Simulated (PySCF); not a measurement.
# C2H6S: a look at the electrons

For C2H6S, the scripts below analyse its density (charges, bond critical points, surface potential), see where an electron leaves and enters and measure its response to a uniform field.

Method: levels as typed in each script, gas phase, geometry from GFN2-xTB; program: PySCF 2.14.0.

### 1 Starting geometry

SMILES `CSC`, 9 atoms, charge 0, spin multiplicity 1.

Bond lengths: C1–S2 1.815 Å, C1–H4 1.087 Å, C1–H5 1.085 Å, C1–H6 1.087 Å, S2–C3 1.814 Å, C3–H7 1.085 Å, C3–H8 1.087 Å, C3–H9 1.087 Å. Angles: S2–C1–H4 109.6°, S2–C1–H5 106.9°, S2–C1–H6 109.6°, H4–C1–H5 110.2°, H4–C1–H6 110.7°, H5–C1–H6 109.9°, C1–S2–C3 98.7°, S2–C3–H7 106.9°, S2–C3–H8 109.6°, S2–C3–H9 109.6°, H7–C3–H8 109.9°, H7–C3–H9 110.2°, H8–C3–H9 110.7°.

Geometry (Å):

| atom | x (Å) | y (Å) | z (Å) |
| --- | --- | --- | --- |
| C1 | 1.3767 | 0.5180 | 0.0005 |
| S2 | -0.0001 | -0.6641 | 0.0000 |
| C3 | -1.3766 | 0.5180 | -0.0005 |
| H4 | 1.3268 | 1.1341 | 0.8942 |
| H5 | 2.2924 | -0.0633 | -0.0022 |
| H6 | 1.3275 | 1.1339 | -0.8932 |
| H7 | -2.2923 | -0.0632 | 0.0022 |
| H8 | -1.3272 | 1.1342 | 0.8932 |
| H9 | -1.3267 | 1.1341 | -0.8942 |

### 2 Density, bond paths and surface potential (wB97X/def2-tzvp)

input.py

```python
import numpy as np
from pyscf import gto, scf, dft
from pyscf.scf import atom_ks, atom_hf
from scipy.linalg import block_diag

def solve(mol, dm0=None, hcore=None):
    mf = (dft.UKS if mol.spin else dft.RKS)(mol, xc='wb97x')
    mf.grids.level = 3
    mf = mf.density_fit(auxbasis='def2-universal-jkfit')
    mf.conv_tol, mf.max_cycle = 1e-8, 80
    if hcore is not None:
        mf.get_hcore = lambda *args: hcore
    mf.kernel(dm0)
    if not mf.converged:
        mf = mf.newton().run(mf.mo_coeff, mf.mo_occ, max_cycle=30)
    assert mf.converged, 'SCF not converged'
    return mf

mol = gto.M(atom='''
C      1.37672     0.51795     0.00050
S     -0.00006    -0.66410     0.00001
C     -1.37664     0.51802    -0.00052
H      1.32677     1.13405     0.89420
H      2.29238    -0.06334    -0.00217
H      1.32754     1.13392    -0.89324
H     -2.29233    -0.06323     0.00216
H     -1.32723     1.13423     0.89321
H     -1.32667     1.13410    -0.89423
''', basis='def2-tzvp', charge=0, spin=0, verbose=4)
mf = solve(mol)
mf.analyze()
# spherically averaged free atoms, for the promolecule
atm = atom_ks.get_atm_nrks(mol, xc='wb97x')
pro = block_diag(*[(atm[a[0]][2] * atm[a[0]][3]) @ atm[a[0]][2].T for a in mol._atom])
np.savez('result.npz', e=mf.e_tot, c=mf.mo_coeff, occ=mf.mo_occ, eps=mf.mo_energy, pro=pro, dip=mf.dip_moment(verbose=0), s2=mf.spin_square()[0])
```

Run with:

```
OMP_NUM_THREADS=1 python input.py
```

### 4 Removing and adding an electron (wB97X/def2-tzvp)

input.py

```python
import numpy as np
from pyscf import gto, scf, dft
from pyscf.scf import atom_ks, atom_hf
from scipy.linalg import block_diag

def solve(mol, dm0=None, hcore=None):
    mf = (dft.UKS if mol.spin else dft.RKS)(mol, xc='wb97x')
    mf.grids.level = 3
    mf = mf.density_fit(auxbasis='def2-universal-jkfit')
    mf.conv_tol, mf.max_cycle = 1e-8, 80
    if hcore is not None:
        mf.get_hcore = lambda *args: hcore
    mf.kernel(dm0)
    if not mf.converged:
        mf = mf.newton().run(mf.mo_coeff, mf.mo_occ, max_cycle=30)
    assert mf.converged, 'SCF not converged'
    return mf

mol = gto.M(atom='''
C      1.37672     0.51795     0.00050
S     -0.00006    -0.66410     0.00001
C     -1.37664     0.51802    -0.00052
H      1.32677     1.13405     0.89420
H      2.29238    -0.06334    -0.00217
H      1.32754     1.13392    -0.89324
H     -2.29233    -0.06323     0.00216
H     -1.32723     1.13423     0.89321
H     -1.32667     1.13410    -0.89423
''', basis='def2-tzvp', charge=0, spin=0, verbose=4)
mf = solve(mol)
out = dict(e0=mf.e_tot, dm0=mf.make_rdm1(), c=mf.mo_coeff, occ=mf.mo_occ, eps=mf.mo_energy)
for name, dq, spin in [('cation', 1, 1)]:
    ion = mol.copy().set(charge=mol.charge + dq, spin=spin).build()
    mi = solve(ion)
    if spin and dq > 0 and mol.nao < 130:
        c, _, stable, _ = mi.stability(return_status=True)
        if not stable:
            mi = solve(ion, mi.make_rdm1(c, mi.mo_occ))
    print(name, 'vertical energy change / eV', (mi.e_tot - mf.e_tot) * 27.211386)
    out.update({'e_' + name: mi.e_tot, 'dm_' + name: mi.make_rdm1(), 's2_' + name: mi.spin_square()[0], 'eps_' + name: mi.mo_energy, 'occ_' + name: mi.mo_occ})
# spherically averaged free atoms, for the promolecule
atm = atom_ks.get_atm_nrks(mol, xc='wb97x')
pro = block_diag(*[(atm[a[0]][2] * atm[a[0]][3]) @ atm[a[0]][2].T for a in mol._atom])
np.savez('result.npz', pro=pro, **out)
```

### 6 Response to an electric field (wB97X/def2-tzvp)

input.py: that of step 4 with these lines changed.

```diff
@@ -29,13 +29,10 @@
 ''', basis='def2-tzvp', charge=0, spin=0, verbose=4)
+field = np.array([0.004, 0.0, 0.0])  # atomic units
+mol.set_common_orig(mol.atom_charges() @ mol.atom_coords() / mol.atom_charges().sum())
 mf = solve(mol)
-out = dict(e0=mf.e_tot, dm0=mf.make_rdm1(), c=mf.mo_coeff, occ=mf.mo_occ, eps=mf.mo_energy)
-for name, dq, spin in [('cation', 1, 1)]:
-    ion = mol.copy().set(charge=mol.charge + dq, spin=spin).build()
-    mi = solve(ion)
-    if spin and dq > 0 and mol.nao < 130:
-        c, _, stable, _ = mi.stability(return_status=True)
-        if not stable:
-            mi = solve(ion, mi.make_rdm1(c, mi.mo_occ))
-    print(name, 'vertical energy change / eV', (mi.e_tot - mf.e_tot) * 27.211386)
-    out.update({'e_' + name: mi.e_tot, 'dm_' + name: mi.make_rdm1(), 's2_' + name: mi.spin_square()[0], 'eps_' + name: mi.mo_energy, 'occ_' + name: mi.mo_occ})
+out = dict(dm0=mf.make_rdm1(), d0=mf.dip_moment(unit='AU'), e0=mf.e_tot)
+for name, sign in (('p', 1), ('m', -1)):
+    h = mf.get_hcore() + sign * np.einsum('x,xij->ij', field, mol.intor('int1e_r'))
+    mi = solve(mol, mf.make_rdm1(), h)
+    out.update({'dm' + name: mi.make_rdm1(), 'd' + name: mi.dip_moment(unit='AU'), 'e' + name: mi.e_tot})
 # spherically averaged free atoms, for the promolecule
```

(Steps that only read results are left out.)

Q: Predict the outcome of this session. Wanted: dipole moment; HOMO, LUMO; vertical ionisation energy; polarisability along the field.

**Answer**, as computed:

```
                                        quantity           value
                 dipole moment (wB97X/def2-tzvp)          1.65 D
                    HOMO, LUMO (wB97X/def2-tzvp)  -8.62, 3.13 eV
    vertical ionisation energy (wB97X/def2-tzvp)         8.63 eV
polarisability along the field (wB97X/def2-tzvp)      52.3 bohr³
```

At wB97X/def2-tzvp: The highest Hirshfeld charge is on H5 and H7 (+0.05 e), the lowest on C1 and C3 (−0.14 e). A measured dipole moment of C2H6S is 1.5 D (NIST CCCBDB Release 22 (SRD 101), experimental dipoles); the calculated 1.65 D misses it by +0.15 D. The geometry is from GFN2-xTB, and vibration is left out. The ionisation energy from two SCF runs, 8.63 eV, lies 0.0 eV above −ε(HOMO) = 8.62 eV of the same level, wB97X/def2-tzvp. The geometry was not optimised at these levels.

**Sources of the measured values.**

Ionisation of the gas-phase molecule gives a first ionisation potential of 8.685 ± 0.005 eV in one reference work [1] and 8.70 eV in another [2]. For electron attachment, a compiled electron affinity of −3.30 eV [2] places the anion above the neutral molecule.

Dipole measurements are represented by two compiled moments, 1.554 D [3] and 1.50 D [4]. The lower one is an older value, and later measurements support the higher.

Structural work gives a C–S–C angle of 99.0° [6], as quoted in a reference work on molecular geometry.

Proton NMR places the methyl resonance at 2.1 ppm [7], also a compiled value. Tabled shifts of this kind are normally measured in solution, so it should be compared with a calculation for the isolated molecule only with care.

Thermochemistry gives a standard enthalpy of formation of −37.24 kJ/mol for the gas [5]. To compare it with a static calculation by way of the atomisation energy, the molecule's zero-point energy has to be included; this lowers the atomisation energy by roughly 2 eV.

Gas-phase protonation at sulfur gives a proton affinity of 839.7 kJ/mol, compiled from work of 1980 [8]. This rests on an old scale, and the modern evaluated value is about 9 kJ/mol lower. Zero-point motion of the added proton also puts the proton affinity below the static protonation energy, by roughly 25 kJ/mol.

All these values are taken from reference works.

Sources

[1] a printed reference work, on ionization potentials of molecular species
[2] a printed reference work, on absolute electronegativity and hardness of atoms and ligands
[3] a printed reference work, on physical properties of adsorbate gases and vapors
[4] a printed reference work, on electric dipole moments of carbon-containing molecules
[5] a printed reference work, on thermodynamic data of sulfur compounds
[6] a printed reference work, on molecular geometry and bond angles from electron pair domains
[7] a printed reference work, on proton NMR shifts, units and azeotrope tables
[8] a printed reference work, on basicity and complexation of saturated heterocycles

From NIST CCCBDB Release 22 (SRD 101), experimental dipoles, for the gas of C2H6S: dipole moment 1.5 D.

Cost: 3 timed runs behind this (inputs of 9 atoms) took 13 to 29 s of wall time each, on one thread of Intel Xeon Platinum 8259CL (Skylake/Cascade Lake). The hosts were shared with other jobs, which can slow a run.
